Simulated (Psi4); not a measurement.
**TPSS/def2-TZVPD (sweep point 3) run of HNO2 (nitrous acid)**

Aim: the vertical electron affinity of HNO2 (nitrous acid) at TPSS/def2-TZVPD (sweep point 3), from 2 runs. 

Program for the calculation: Psi4 1.11.

8 further runs of the same task are left out: 4 that didn't finish, 4 set aside as unsound or not needed.

**What is known from experiment.**

Nitrous acid has planar trans and cis conformers, which need separate calculations. For the ideal gas at 0 K, a reference work gives formation enthalpies from the elements of $-17.37 \pm 0.32$ kcal/mol (trans) and $-16.85 \pm 0.32$ kcal/mol (cis) [1]. Another compilation gives $-78.66$ and $-76.57$ kJ/mol, respectively, for the gas [2]; these fit room temperature rather than 0 K, since the thermal shift makes the formation enthalpy more negative by roughly 6 kJ/mol. Both place trans lower, by $0.52$ kcal/mol [1] and $2.09$ kJ/mol [2]. Zero-point energy makes the 0 K formation enthalpies less negative than static reaction energies, by roughly 5 kcal/mol. The total dipole moment of the gas-phase cis conformer is compiled as $1.423$ D [4].

Infrared spectra were taken at 11 K in solid argon, on material sublimed from electron-irradiated ice and redeposited with the argon; both conformers were identified by comparison with literature band positions [3]. The trans lines include the O–H stretch at $3568.4$ cm$^{-1}$, the N=O stretch at $1688.1$ cm$^{-1}$ and, as the lower member of a close pair, the N–O–H bend at $1263.8$ cm$^{-1}$ [3]. For cis, the N=O stretch lies at $1632.8$ cm$^{-1}$ and the N–O stretch at $850.2$ cm$^{-1}$ [3]. These are anharmonic fundamentals of a molecule held in a matrix. A harmonic calculation should place the O–H stretch higher, by roughly 200 cm$^{-1}$, mostly through anharmonicity, with a smaller contribution from the lowering of this mode by argon.

Sources

[1] a printed reference work, on enthalpies of formation of small gas molecules
[2] a printed reference work, on thermochemical data and chemical exergy of inorganic compounds
[3] "VIZSLA -- Versatile Ice Zigzag Sublimation Setup for Laboratory Astrochemistry" (2021, arXiv:2107.00445)
[4] a printed reference work, on electric dipole moments of small molecules

The runs below aren't set against these values.

### Step 1. The structure to begin with

HNO2: 4 atoms, total charge 0, spin state singlet. SMILES: `O=NO`. Geometry: relaxed at GFN2-xTB.

Bond lengths: O1–N2 1.181 Å, N2–O3 1.392 Å, O3–H4 0.968 Å. Angles: O1–N2–O3 113.7°, N2–O3–H4 106.9°.

### Step 2. The energy at TPSS/def2-TZVPD (sweep point 3)

Input file calc.in:

```
memory 1600 mb

molecule {
  0 1
  O      0.80256669     0.08634159     2.78037294
  N      0.60340845    -0.77747112     0.73185313
  O     -0.67514245     0.78595599    -0.95499199
  H     -0.73081378    -0.09482646    -2.55723408
  units au
  symmetry c1
}

set globals {
  basis                def2-TZVPD
  puream               true
  scf_type             pk
  dft_radial_points    35
  dft_spherical_points 110
}

e, wfn = energy('tpss', return_wfn=True)
print_variables()
```

The run is started by

```bash
$ psi4 -n 1 calc.in calc.out
```

calc.out:

```text
[...]
  Running in c1 symmetry.
[...]
  Nuclear repulsion =   69.815417200840841
[...]
  Multiplicity = 1
[...]
  Nalpha       = 12
  Nbeta        = 12
[...]
    Number of basis functions: 126
[...]
   @RKS iter   1:  -205.68210954158423   -1.98931e-01   5.29391e-03 ADIIS/DIIS
[...]
   @RKS iter   9:  -205.82877364845234   -9.04765e-09   1.86512e-07 DIIS
[...]
    Orbital Energies [Eh]
    ---------------------
    Doubly Occupied:
       1A    -18.966438     2A    -18.964269     3A    -14.279201
       4A     -1.153952     5A     -1.007775     6A     -0.651599
       7A     -0.525498     8A     -0.467787     9A     -0.465373
      10A     -0.373859    11A     -0.324960    12A     -0.241869
[...]
  @RKS Final Energy:  -205.82877364845234
   => Energetics <=
    Nuclear Repulsion Energy =             69.8154172008408409
    One-Electron Energy =                -419.7625608240969086
    Two-Electron Energy =                 168.4879059504562520
    DFT Exchange-Correlation Energy =     -24.3695359756525356
    Empirical Dispersion Energy =           0.0000000000000000
    VV10 Nonlocal Energy =                  0.0000000000000000
    Total Energy =                       -205.8287736484523407
[...]
 Multipole Moments:
 ------------------------------------------------------------------------------------
     Multipole            Electronic (a.u.)      Nuclear  (a.u.)        Total (a.u.)
 ------------------------------------------------------------------------------------
 L = 1.  Multiply by 2.5417464519 to convert [e a0] to [Debye]
 Dipole X            :          0.3270530           -0.4668098           -0.1397568
 Dipole Y            :         -0.1584434           -0.0751991           -0.2336425
 Dipole Z            :          0.8207107           -1.6570138           -0.8363031
 Magnitude           :                                                    0.8795019
[...]
```

Run time: 4.8 s. Hardware: 1 thread of Intel Xeon 6975P-C (Granite Rapids), shared host; peak memory 0.74 GiB.

### Step 3. The doublet anion

Input file calc.dat:

```
memory 1.6 GB

molecule mol {
  -1 2
  O      0.80256669     0.08634159     2.78037294
  N      0.60340845    -0.77747112     0.73185313
  O     -0.67514245     0.78595599    -0.95499199
  H     -0.73081378    -0.09482646    -2.55723408
  units bohr
  symmetry c1
}

set basis def2-TZVPD
set reference uks
set puream true
set scf_type pk
set dft_radial_points 35
set dft_spherical_points 110
set maxiter 150

energy("tpss")
print_variables()
```

The run is started by

```bash
$ psi4 -n 1 calc.dat calc.out
```

calc.out:

```text
[...]
  Running in c1 symmetry.
[...]
  Nuclear repulsion =   69.815417200840841
[...]
  Multiplicity = 2
[...]
  Nalpha       = 13
  Nbeta        = 12
[...]
    Number of basis functions: 126
[...]
   @UKS iter   1:  -205.47295428132099    1.02239e-02   7.09805e-03 ADIIS/DIIS
[...]
   @UKS iter  56:  -205.80983218312102   -3.82300e-08   3.19586e-07 DIIS
[...]
   @S^2 Observed:                7.536307365E-01
[...]
    Orbital Energies [Eh]
    ---------------------
    Alpha Occupied:
       1A    -18.702880     2A    -18.674097     3A    -13.966181
       4A     -0.877511     5A     -0.743938     6A     -0.390212
       7A     -0.264051     8A     -0.209355     9A     -0.204495
      10A     -0.115175    11A     -0.072516    12A      0.017103
      13A      0.124262
    Alpha Virtual:
      14A      0.126571    15A      0.177866    16A      0.181986
      17A      0.210417    18A      0.229168    19A      0.236221
      20A      0.247526    21A      0.300997    22A      0.319779
      23A      0.340077    24A      0.357483    25A      0.363539
[...]
  @UKS Final Energy:  -205.80983218312102
   => Energetics <=
    Nuclear Repulsion Energy =             69.8154172008408409
    One-Electron Energy =                -426.2311806883296867
    Two-Electron Energy =                 175.2517099099962365
    DFT Exchange-Correlation Energy =     -24.6457786056284078
    Empirical Dispersion Energy =           0.0000000000000000
    VV10 Nonlocal Energy =                  0.0000000000000000
    Total Energy =                       -205.8098321831210171
[...]
 Multipole Moments:
 ------------------------------------------------------------------------------------
     Multipole            Electronic (a.u.)      Nuclear  (a.u.)        Total (a.u.)
 ------------------------------------------------------------------------------------
 L = 1.  Multiply by 2.5417464519 to convert [e a0] to [Debye]
 Dipole X            :          0.8333495           -0.4668098            0.3665397
 Dipole Y            :         -0.1512654           -0.0751991           -0.2264645
 Dipole Z            :          2.1977157           -1.6570138            0.5407019
 Magnitude           :                                                    0.6913726
[...]
```

Wall time 19 s (1 thread of Intel Xeon 6975P-C (Granite Rapids), shared host); peak memory 0.74 GiB.

### Step 4. What came out

At TPSS/def2-TZVPD (sweep point 3):

| quantity | value |
| --- | --- |
| singlet HNO2: total energy | -205.82877 Eh |
| singlet HNO2: dipole moment | 2.24 D |
| singlet HNO2: HOMO energy | -6.58 eV |
| singlet HNO2: LUMO energy | -3.37 eV |
| singlet HNO2: HOMO–LUMO gap | 3.22 eV |
| doublet anion: total energy | -205.80983 Eh |
| doublet anion: HOMO energy (highest over α and β) | 3.38 eV |
| doublet anion: LUMO energy (lowest over α and β) | 3.44 eV |
| doublet anion: ⟨S²⟩ | 0.754 |
| vertical electron affinity (to the doublet anion) | -0.515 eV |

What this shows: The anion lies 0.52 eV (49.7 kJ/mol) above the neutral: the electron isn't bound at this level, and such a value depends on the basis. The HOMO (doublet anion) lies at positive energy, 3.38 eV, as semi-local functionals often give for anions; only total energies tell whether the electron is bound.
